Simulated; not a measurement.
**ZnF2 (P4_2/mnm): scan of the Hubbard U from a Python script**

What does the Hubbard U change in ZnF2 (P4_2/mnm)? The task is a scan of the Hubbard U, for ZnF2 (P4_2/mnm).

Computed with the Python package of the program. Level of theory: DFT LDA+U, plane waves, PAW.

**Experimental background.**

**Q: What are the cell and the bond lengths of the ordinary phase?**

A: At ambient pressure $\mathrm{ZnF_2}$ has the tetragonal rutile structure, $P4_2/mnm$. An deposited cell quoted from earlier work has $a = 4.704$ Å and $c = 3.134$ Å at 1 atm [6]. Reference works give $4.7034$ and $3.1335$ Å [8], and $4.72$ and $3.14$ Å [7].

Each zinc has two shorter and four longer bonds to fluorine, compiled as $2.019$ and $2.040$ Å [2], or as $2.012 \pm 0.01$ and $2.046 \pm 0.007$ Å [3]. An old compiled value gives one distance, $2.05$ Å [1], which does not resolve the two sets.

Compiled densities are $4.95$ [14], $4.9$ [12] and $4.84$ g/cm³ [13]. The first fits the cell of [6]; the last is an old value and falls below the X-ray density.

**Q: How does temperature affect a comparison of the cell?**

A: The compiled linear expansion coefficients at room temperature are $11.3 \times 10^{-6}$ /K along the principal axis ($c$) and $8.6 \times 10^{-6}$ /K perpendicular to it [11]. Expansion weakens on cooling, so a room-temperature cell edge exceeds its low-temperature length by only about 0.1 %. Zero-point motion adds a further small expansion relative to a static calculation.

**Q: What is known of the energetics?**

A: The compiled formation enthalpy of the solid from the elements is $-764.4$ kJ/mol [4]; $-182.7$ kcal/mol at 298 K [5] is the same figure in other units. At 0 K it becomes $-182.06$ kcal/mol [5], the better one to set beside a calculation. It still contains zero-point energy, without which it would be more negative by something like 1 kcal/mol.

The lattice energy relative to gaseous ions, from a Born-Haber cycle with older thermochemical data, is $718.3$ kcal/mol [16]. The compiled heat capacity at 298 K is $65.6$ J/(mol K) [9], and the standard entropy is $73.7$ J/(mol K) [10].

**Q: What happens under pressure?**

A: Earlier work found that the rutile form changes to a $\mathrm{CaCl_2}$-type structure at about 4.5 GPa [6]. Raman scattering on anhydrous powder in a diamond anvil cell at room temperature confirms the next step, to the $\mathrm{HP\text{-}PdF_2}$ type, at $10.4$ GPa [6]. Two further transitions were identified, to an $\mathrm{HP1\text{-}AgF_2}$ type at 30 GPa and a $\mathrm{PbCl_2}$ type at 44 GPa, with support from density functional calculations [6].

The change at 30 GPa is gradual; bands at $355$ and $420$ cm⁻¹ at that pressure then stiffen more slowly on compression [6]. These two frequencies belong to the high-pressure phases, not to rutile.

**Q: Is there a core-level measurement?**

A: X-ray photoelectron spectroscopy puts the F 1s level of $\mathrm{ZnF_2}$ at about $684.1$ eV, with C 1s set to $284.8$ eV [15]. The fluoride was part of the layer formed on a zinc battery electrode, whose unsputtered top also held $\mathrm{CF_3}$ species and a little zinc phosphate [15], so the value is not that of a pure crystal.

Sources

[1] a printed reference work, on interionic distances and crystal radii in ionic crystals
[2] a printed reference work, on interatomic distances in binary inorganic crystal structures
[3] a printed reference work, on local distortions in rutile-type oxides and fluorides
[4] a printed reference work, on standard thermochemical data of inorganic substances
[5] a printed reference work, on thermochemical properties of yttrium and zinc compounds
[6] "High-pressure phase transitions of zinc difluoride up to 55 GPa" (2019, arXiv:1912.01850)
[7] a printed reference work, on lattice constants of simple ionic crystals
[8] a printed reference work, on crystal structure types of inorganic solids
[9] a printed reference work, on thermochemical properties of inorganic compounds
[10] a printed reference work, on thermochemical data of inorganic compounds, organic names
[11] a printed reference work, on linear thermal expansion coefficients of inorganic compounds
[12] a printed reference work, on physical constants and phase-change enthalpies of inorganic compounds
[13] a printed reference work, on structure, density and energy gaps of inorganic compounds
[14] a printed reference work, on thermochemical and physical properties of inorganic compounds
[15] "Regulating interfacial reaction through electrolyte chemistry enables gradient interphase for low-temperature zinc metal batteries" (2023, doi:10.1038/s41467-023-41276-9)
[16] a printed reference work, on lattice energies of ionic metal halides

The runs below aren't set against these values.

### Step 1. Starting point

The structure is tetragonal, space group P4_2/mnm (No. 136). The conventional cell has a = 4.705 Å, b = 4.705 Å, c = 3.134 Å, α = 90.00°, β = 90.00°, γ = 90.00°. Zn (site symmetry mmm) has 6 F at 2.01 to 2.05 Å as nearest neighbours. F (site symmetry m2m) has 3 Zn at 2.01 to 2.05 Å as nearest neighbours.

The script holds or builds the structure itself.

### Step 2. The script

znf2_plus_u.py reads:

```python
# -*- coding: utf-8 -*-
"""DFT+U scan for ZnF2."""

import warnings

import dft
import numpy as np

SETTINGS = {
    "scf_tol": 1e-09,
    "mesh": (4, 4, 6),
    "filling": "fermi_dirac",
    "width_ev": 0.05,
}


def count_gap(report):
    # lowest empty less highest filled band, counting bands; zero where they overlap
    return max(report.get("gap_by_band_count_ev") or 0.0, 0.0)

warnings.simplefilter("ignore", dft.DeckWarning)

cell = (
    dft.Lattice.of([4.7048, 0.0, 0.0], [0.0, 4.7048, 0.0], [0.0, 0.0, 3.1338])
    .atom("Zn", [0.0, 0.0, 0.0])
    .atom("Zn", [0.5, 0.5, 0.5])
    .atom("F", [0.3024, 0.3024, 0.0])
    .atom("F", [0.1976, 0.8024, 0.5])
    .atom("F", [0.6976, 0.6976, 0.0])
    .atom("F", [0.8024, 0.1976, 0.5])
)

setup = cell.calculation()
setup = setup.functional(dft.Functional.LDA)
setup = setup.scf(tolerance=SETTINGS["scf_tol"])
setup = setup.kpoints(*SETTINGS["mesh"], center="gamma")
setup = setup.basis(19 * dft.Ha)
setup = setup.occupations(SETTINGS["filling"], width=SETTINGS["width_ev"]).band_table()
rows = []
for u in [2.0, 4.0, 6.0, 8.0]:
    rep = setup.hubbard("Zn", "d", u_eff=u).run().report
    shell = rep["hubbard"]["n_scf"]
    rows.append((u, count_gap(rep), sum(shell) / len(shell), rep["n_iterations"]))
print("      U_eff eV  gap by band count eV  Zn d occupation (projector)      iterations")
for row in rows:
    print(f"{str(row[0]):>14s}  {row[1]:20.3f}  {row[2]:27.4f}  {row[3]:14d}")
```

### Step 3. Running it

On the command line:

```bash
> python znf2_plus_u.py
```

Standard output:

```text
      U_eff eV  gap by band count eV  Zn d occupation (projector)      iterations
           2.0                 3.730                       9.9907              10
           4.0                 3.977                       9.9918              10
           6.0                 4.160                       9.9926              10
           8.0                 4.298                       9.9933              10
```

Wall time 22 s (1 thread of Arm Neoverse V1, shared host); peak memory 0.41 GiB.

### Step 4. The engine's runs

One row for each of the 4 runs:

```
run  U (eV)  energy (eV/atom)  gap on the mesh (eV)  SCF cycles  CPU time (s)
  1     2.0        -1611.7058                  3.73          10           5.6
  2     4.0        -1611.7029                  3.98          10           5.1
  3     6.0        -1611.7003                  4.16          10           4.9
  4     8.0        -1611.6979                  4.30          10           4.9
```

Totals hang on method, basis and potentials, so only like runs compare.

### Step 5. What came out

| quantity | value |
| --- | --- |
| runs compared | 4 |
| gap on the mesh | 3.73 (U = 2.0) to 4.30 eV (U = 8.0) |

What this shows: From U = 2 to 8 eV the gap on the mesh goes from 3.73 eV to 4.30 eV. Caveats:
- In a crystal with a gap the Fermi level's place inside it depends on smearing and mesh.
- Gaps and levels are Kohn-Sham values on a finite set of k-points.
- Shell occupations and the effect of U depend on the projectors; a run with no .spin step is spin-unpolarised, and each U may end in a state that isn't the lowest.
